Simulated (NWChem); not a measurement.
# One shape, several levels: CH3F (fluoromethane)

Aim: a comparison of 6 runs (BHLYP/def2-TZVPP, BLYP/def2-TZVPP, CAM-B3LYP/def2-TZVPP, M06-2X/def2-TZVPP, M06-L/def2-TZVPP, PBE0/def2-TZVPP) of CH3F (fluoromethane). 

Program for the calculation: NWChem 7.3.0.

**What is known from experiment.**

The species is fluoromethane, a symmetric top of C₃ᵥ symmetry, and most of the values are compiled ones from reference works. The compiled geometry has a C–F bond of 1.383 Å, a C–H bond of 1.100 Å and an H–C–H angle of 110.6° [6]; a rounded C–F length of 139 pm is also tabulated [10]. Hard X-ray diffraction on the fluid near and above its critical point gave a C–F distance of 1.416 ± 0.008 Å, independent of density [9]. This distance, called an equilibrium one in the source, comes from a Debye-equation fit with a separate displacement parameter [9]. It exceeds the compiled 1.383 Å by 0.033 Å, about four times its stated uncertainty, and is unusually long for this molecule, so it is a poor reference for the free-molecule geometry. The rotational constant B, perpendicular to the symmetry axis, is 25536.12 MHz [8]. An older microwave value of 0.851204 cm⁻¹ [7] is about 0.07% lower on conversion; the former is preferred because it matches the well-established ground-state constant.

The C–F stretch ν₃ of the isolated monomer lies at 1048.6 cm⁻¹ in the infrared [13]. An older compiled value puts the CH₃ deformation ν₂ at 1468 cm⁻¹ [14], but this figure is closer to the degenerate deformation ν₅, which lies slightly above ν₂, so the assignment is doubtful. The electric dipole moment is given as 6.19 × 10⁻³⁰ C m [1], 1.85 D [2] and 1.858 D [3], which agree to within 0.01 D. The mean static polarisability, from the dielectric constant, is 3.30 × 10⁻⁴⁰ C² m² J⁻¹ [1].

Photoelectron spectroscopy gives an adiabatic ionisation energy of 12.54 eV and a vertical one of 13.05 eV for the 2e orbital [4]; another compilation has 12.47 eV for the first ionisation energy [5]. The vertical value is the one to set beside a calculation at the fixed geometry of the neutral molecule. Core-level binding energies from X-ray photoelectron spectroscopy are 293.6 ± 0.2 eV for C 1s and 692.4 ± 0.2 eV for F 1s [11]. The proton affinity is 598.9 kJ/mol [12], and the C–F bond strength, for dissociation into CH₃ and F, is 460 kJ/mol [10]. Relative to a static calculation, anharmonicity lowers the C–F stretch by roughly 20–30 cm⁻¹, zero-point energy lowers the bond strength by roughly 25 kJ/mol, and the dielectric polarisability includes a positive vibrational part beyond the electronic one.

The compiled ¹H NMR shifts of the methyl protons are 4.26 ppm [18], 4.3 ppm [17] and 4.5 ppm [16], and the geminal ²J(H–H) coupling is −9.6 Hz [15]; these are suited only to coarse comparison.

Sources

[1] a printed reference work, on molecular polarisabilities and hyperpolarisabilities of small molecules
[2] a printed reference work, on gas-phase electric dipole moments of small molecules
[3] a printed reference work, on permittivity and dipole moments of gases
[4] a printed reference work, on ionization energies of small gas-phase molecules
[5] a printed reference work, on gas-phase proton affinities and ionisation energies
[6] a printed reference work, on calculated and experimental geometries of small molecules
[7] a printed reference work, on microwave rotational spectroscopy of symmetric top molecules
[8] a printed reference work, on rotational energy levels of symmetric rotor molecules
[9] "The structure of fluid trifluoromethane and methylfluoride" (2000, arXiv:cond-mat/0006157)
[10] a printed reference work, on naming, properties and preparation of alkyl halides
[11] a printed reference work, on core-level binding energies of small gas molecules
[12] a printed reference work, on gas-phase proton affinities of small molecules
[13] a printed reference work, on infrared predissociation spectroscopy of size-selected molecular clusters
[14] a printed reference work, on photoelectron spectra of fluoromethanes and halogenated ethane
[15] a printed reference work, on geminal proton coupling constants in NMR spectroscopy
[16] a printed reference work, on proton NMR chemical shifts of organic groups
[17] a printed reference work, on proton NMR shifts, units and azeotrope tables
[18] a printed reference work, on proton NMR chemical shifts and substituent effects

The runs below aren't set against these values.

### Step 1. The system as given

CH3F: 5 atoms, total charge 0, spin state singlet. As SMILES, `CF`. The shape is that of a PBE0-D4/def2-TZVP optimisation.

Bond lengths: C1–F2 1.376 Å, C1–H3 1.092 Å, C1–H4 1.092 Å, C1–H5 1.092 Å. Angles: F2–C1–H3 109.1°, F2–C1–H4 109.1°, F2–C1–H5 109.1°, H3–C1–H4 109.9°, H3–C1–H5 109.9°, H4–C1–H5 109.9°.

### Step 2. Energy and forces at BHLYP/def2-TZVPP (run 1)

File ch3f.nw:

```
echo
start ch3f
title "CH3F"
memory total 2200 mb

geometry units angstroms noautosym nocenter noautoz
 C       -0.050700       0.032900       0.007800
 F        1.094100      -0.710500      -0.168600
 H       -0.918700      -0.626900      -0.058000
 H       -0.104800       0.796000      -0.772000
 H       -0.019800       0.508500       0.990700
end

basis spherical bse
 * library def2-TZVPP
end

dft
 xc bhlyp
 grid fine
 convergence energy 1e-08
 maxiter 100
 mulliken
 print low
end

task dft gradient
```

Launch:

```bash
nwchem ch3f.nw > ch3f.out
```

Output:

```text
[...]
 d= 0,ls=0.0,diis     1   -139.7041311124 -1.77D+02  4.07D-03  3.58D-01     2.6
[...]
 d= 0,ls=0.0,diis     8   -139.7393244732 -3.99D-10  2.25D-07  6.08D-09    17.1
         Total DFT energy =     -139.739324473177
      One electron energy =     -266.716135058397
           Coulomb energy =      106.490144388446
    Exchange-Corr. energy =      -16.964586571521
 Nuclear repulsion energy =       37.451252768295
[...]
      Total Density - Mulliken Population Analysis
     ---------------------------------------------
    Atom       Charge   Shell Charges
 -----------   ------   -------------------------------------------------------
    1 C    6     6.02   0.85  1.12  0.52  0.60  0.10  1.26  1.20  0.23  0.03  0.09  0.01
    2 F    9     9.28   0.77  1.20  0.61  0.98  0.36  2.28  2.16  0.91  0.00  0.01  0.00
    3 H    1     0.90   0.28  0.47  0.12  0.01  0.02  0.00
    4 H    1     0.90   0.28  0.47  0.12  0.01  0.02  0.00
    5 H    1     0.90   0.28  0.47  0.12  0.01  0.02  0.00
[...]
                         DFT ENERGY GRADIENTS
    atom               coordinates                        gradient
                 x          y          z           x          y          z
   1 C      -0.095809   0.062172   0.014740    0.002343  -0.001594  -0.000352
   2 F       2.067549  -1.342650  -0.318608    0.004904  -0.003184  -0.000752
   3 H      -1.736091  -1.184669  -0.109604   -0.005987  -0.003766  -0.000329
   4 H      -0.198043   1.504222  -1.458868   -0.000902   0.005186  -0.004839
   5 H      -0.037417   0.960926   1.872152   -0.000358   0.003358   0.006272
 Task  times  cpu:       24.9s     wall:       24.9s
 Total times  cpu:       24.9s     wall:       24.9s
```

Wall time 26 s (1 thread of Intel Xeon Platinum 8259CL at 2.50GHz (Skylake/Cascade Lake), shared host); peak memory 0.12 GiB.

### Step 3. Energy and gradient at BLYP/def2-TZVPP (run 2)

File ch3f.nw:

```
start ch3f
memory stack 880 mb heap 220 mb global 1100 mb
charge 0

geometry units angstroms noautosym nocenter noautoz
  C       -0.050700       0.032900       0.007800
  F        1.094100      -0.710500      -0.168600
  H       -0.918700      -0.626900      -0.058000
  H       -0.104800       0.796000      -0.772000
  H       -0.019800       0.508500       0.990700
end

basis spherical bse
  * library def2-TZVPP
end

dft
  xc becke88 lyp
  grid fine
  convergence energy 1e-08
  maxiter 100
  mulliken
  print medium
end

task dft gradient
```

Launch:

```bash
nwchem ch3f.nw > ch3f.out
```

Output:

```text
[...]
          Wavefunction type:  closed shell.
          No. of atoms     :     5
          No. of electrons :    18
[...]
          Charge           :     0
          Spin multiplicity:     1
[...]
          AO basis - number of functions:   104
[...]
              XC Information
              --------------
                    Becke 1988 Exchange Functional  1.000
              Lee-Yang-Parr Correlation Functional  1.000
[...]
 d= 0,ls=0.0,diis     1   -139.7200598415 -1.77D+02  7.73D-03  6.73D-01     3.0
[...]
 d= 0,ls=0.0,diis    10   -139.7715883267 -2.19D-11  5.01D-08  1.35D-10    24.1
         Total DFT energy =     -139.771588326689
      One electron energy =     -266.616982811803
           Coulomb energy =      106.371643111940
    Exchange-Corr. energy =      -16.977501395122
 Nuclear repulsion energy =       37.451252768295
[...]
      Total Density - Mulliken Population Analysis
     ---------------------------------------------
    Atom       Charge   Shell Charges
 -----------   ------   -------------------------------------------------------
    1 C    6     6.07   0.85  1.11  0.55  0.61  0.13  1.32  1.12  0.27  0.03  0.08  0.01
    2 F    9     9.25   0.77  1.20  0.62  0.95  0.38  2.30  2.05  0.96  0.00  0.01  0.00
    3 H    1     0.89   0.29  0.45  0.13  0.01  0.02  0.00
    4 H    1     0.89   0.29  0.45  0.13  0.01  0.02  0.00
    5 H    1     0.89   0.29  0.45  0.13  0.01  0.02  0.00
[...]
  wavefunction    = closed shell
                         DFT ENERGY GRADIENTS
    atom               coordinates                        gradient
                 x          y          z           x          y          z
   1 C      -0.095809   0.062172   0.014740    0.012090  -0.007920  -0.001854
   2 F       2.067549  -1.342650  -0.318608   -0.016954   0.011010   0.002616
   3 H      -1.736091  -1.184669  -0.109604    0.003481   0.001725   0.000110
   4 H      -0.198043   1.504222  -1.458868    0.000824  -0.002861   0.002394
   5 H      -0.037417   0.960926   1.872152    0.000559  -0.001953  -0.003266
[...]
```

It took 36 s on 1 thread of Intel Xeon Platinum 8259CL at 2.50GHz (Skylake/Cascade Lake), shared host; peak memory 0.12 GiB.

Run 3 isn't shown in full; the table further down has it.

### Step 4. Energy and forces at M06-2X/def2-TZVPP (run 4)

File run.nw:

```
start run
title "CH3F"
memory total 2200 mb
geometry units angstrom noautosym nocenter noautoz
  C       -0.050700       0.032900       0.007800
  F        1.094100      -0.710500      -0.168600
  H       -0.918700      -0.626900      -0.058000
  H       -0.104800       0.796000      -0.772000
  H       -0.019800       0.508500       0.990700
end
basis "ao basis" spherical bse
  C library def2-TZVPP
  F library def2-TZVPP
  H library def2-TZVPP
end
dft
  xc m06-2x
  grid fine
  convergence energy 1e-08
  iterations 100
  mulliken
end
task dft gradient
```

Launch:

```bash
nwchem run.nw > run.out
```

Output:

```text
[...]
          Wavefunction type:  closed shell.
          No. of atoms     :     5
          No. of electrons :    18
[...]
          Charge           :     0
          Spin multiplicity:     1
[...]
          AO basis - number of functions:   104
[...]
              XC Information
              --------------
                       M06-2X Method XC Functional
                     Hartree-Fock (Exact) Exchange  0.540
                        M06-2X Exchange Functional  1.000
                      M06-2X Correlation Potential  1.000
[...]
 d= 0,ls=0.0,diis     1   -139.7054424955 -1.77D+02  4.47D-03  3.77D-01     3.0
[...]
 d= 0,ls=0.0,diis     8   -139.7432118649 -5.09D-10  2.87D-07  1.05D-08    19.7
         Total DFT energy =     -139.743211864947
      One electron energy =     -266.596768654681
           Coulomb energy =      106.351484812027
    Exchange-Corr. energy =      -16.949180790588
 Nuclear repulsion energy =       37.451252768295
[...]
      Total Density - Mulliken Population Analysis
     ---------------------------------------------
    Atom       Charge   Shell Charges
 -----------   ------   -------------------------------------------------------
    1 C    6     6.13   0.85  1.12  0.51  0.62  0.10  1.26  1.29  0.23  0.03  0.09  0.01
    2 F    9     9.24   0.77  1.20  0.61  0.95  0.39  2.26  2.14  0.90  0.00  0.01  0.00
    3 H    1     0.88   0.28  0.45  0.13  0.01  0.01  0.00
    4 H    1     0.88   0.28  0.45  0.13  0.01  0.01  0.00
    5 H    1     0.88   0.28  0.45  0.13  0.01  0.01  0.00
[...]
  wavefunction    = closed shell
                         DFT ENERGY GRADIENTS
    atom               coordinates                        gradient
                 x          y          z           x          y          z
   1 C      -0.095809   0.062172   0.014740    0.002442  -0.001655  -0.000365
   2 F       2.067549  -1.342650  -0.318608    0.000100  -0.000063  -0.000012
   3 H      -1.736091  -1.184669  -0.109604   -0.001847  -0.000948  -0.000070
   4 H      -0.198043   1.504222  -1.458868   -0.000427   0.001601  -0.001363
   5 H      -0.037417   0.960926   1.872152   -0.000268   0.001065   0.001810
[...]
```

Wall time 31 s (1 thread of Intel Xeon Platinum 8259CL at 2.50GHz (Skylake/Cascade Lake), shared host); peak memory 0.12 GiB.

Run 5 isn't shown in full; the table further down has it.

### Step 5. Energy and forces at PBE0/def2-TZVPP (run 6)

File ch3f.nw:

```
start ch3f
title "CH3F gradient"
memory total 2200 mb
charge 0

geometry noautosym nocenter noautoz
  C     -0.050700     0.032900     0.007800
  F      1.094100    -0.710500    -0.168600
  H     -0.918700    -0.626900    -0.058000
  H     -0.104800     0.796000    -0.772000
  H     -0.019800     0.508500     0.990700
end

basis spherical bse
  C library def2-TZVPP
  F library def2-TZVPP
  H library def2-TZVPP
end

dft
  xc pbe0
  grid fine
  convergence energy 1e-08
  iterations 100
  mulliken
end

task dft gradient
```

Launch:

```bash
nwchem ch3f.nw > ch3f.out
```

Output:

```text
[...]
          Wavefunction type:  closed shell.
          No. of atoms     :     5
          No. of electrons :    18
[...]
          Charge           :     0
          Spin multiplicity:     1
[...]
          AO basis - number of functions:   104
[...]
              XC Information
              --------------
                         PBE0 Method XC Functional
                     Hartree-Fock (Exact) Exchange  0.250
          PerdewBurkeErnzerhof Exchange Functional  0.750
            Perdew 1991 LDA Correlation Functional  1.000 local
           PerdewBurkeErnz. Correlation Functional  1.000 non-local
[...]
 d= 0,ls=0.0,diis     1   -139.6154535825 -1.77D+02  5.35D-03  4.41D-01     2.5
[...]
 d= 0,ls=0.0,diis     8   -139.6548823540  6.12D-10  3.90D-07  1.86D-08    16.8
         Total DFT energy =     -139.654882353981
      One electron energy =     -266.665639792615
           Coulomb energy =      106.421069484842
    Exchange-Corr. energy =      -16.861564814503
 Nuclear repulsion energy =       37.451252768295
[...]
      Total Density - Mulliken Population Analysis
     ---------------------------------------------
    Atom       Charge   Shell Charges
 -----------   ------   -------------------------------------------------------
    1 C    6     6.05   0.85  1.12  0.52  0.59  0.08  1.27  1.25  0.23  0.03  0.09  0.01
    2 F    9     9.24   0.77  1.20  0.61  0.98  0.36  2.27  2.13  0.90  0.00  0.01  0.00
    3 H    1     0.90   0.27  0.47  0.13  0.01  0.02  0.00
    4 H    1     0.90   0.27  0.47  0.13  0.01  0.02  0.00
    5 H    1     0.90   0.27  0.47  0.13  0.01  0.02  0.00
[...]
  wavefunction    = closed shell
                         DFT ENERGY GRADIENTS
    atom               coordinates                        gradient
                 x          y          z           x          y          z
   1 C      -0.095809   0.062172   0.014740    0.000083  -0.000126  -0.000003
   2 F       2.067549  -1.342650  -0.318608    0.000211  -0.000137  -0.000029
   3 H      -1.736091  -1.184669  -0.109604   -0.000368  -0.000341  -0.000041
   4 H      -0.198043   1.504222  -1.458868    0.000011   0.000385  -0.000424
   5 H      -0.037417   0.960926   1.872152    0.000064   0.000219   0.000497
[...]
```

Wall time 26 s (1 thread of Intel Xeon Platinum 8259CL at 2.50GHz (Skylake/Cascade Lake), shared host); peak memory 0.13 GiB.

### Step 6. Overview of the runs

| run | level | energy (Eh) | largest force (eV/Å) | wall time |
| --- | --- | --- | --- | --- |
| 1 | BHLYP/def2-TZVPP | -139.739324 | 0.368 | 26 s |
| 2 | BLYP/def2-TZVPP | -139.771588 | 1.048 | 36 s |
| 3 | CAM-B3LYP/def2-TZVPP | -139.756933 | 0.275 | 2.4 min |
| 4 | M06-2X/def2-TZVPP | -139.743212 | 0.153 | 31 s |
| 5 | M06-L/def2-TZVPP | -139.778651 | 0.107 | 37 s |
| 6 | PBE0/def2-TZVPP | -139.654882 | 0.029 | 26 s |

### Step 7. What came out

| quantity | value |
| --- | --- |
| run 6: total energy | -139.65488 Eh |
| run 6: dipole moment | 1.78 D |
| run 6: HOMO energy | -9.81 eV |
| run 6: LUMO energy | 1.68 eV |
| run 6: HOMO–LUMO gap | 11.49 eV |
| run 6: largest force on an atom | 0.029 eV/Å |

Over runs 2, 3, 4, 5, 6 the dipole moment (its size) runs from 1.66 D (M06-L/def2-TZVPP) to 1.85 D (CAM-B3LYP/def2-TZVPP). Over runs 2, 3, 4, 5, 6 the HOMO–LUMO gap runs from 8.67 eV (BLYP/def2-TZVPP) to 13.94 eV (M06-2X/def2-TZVPP). Totals of different functionals can't be ranked against each other. All runs together took 5 min, the longest 2.4 min.
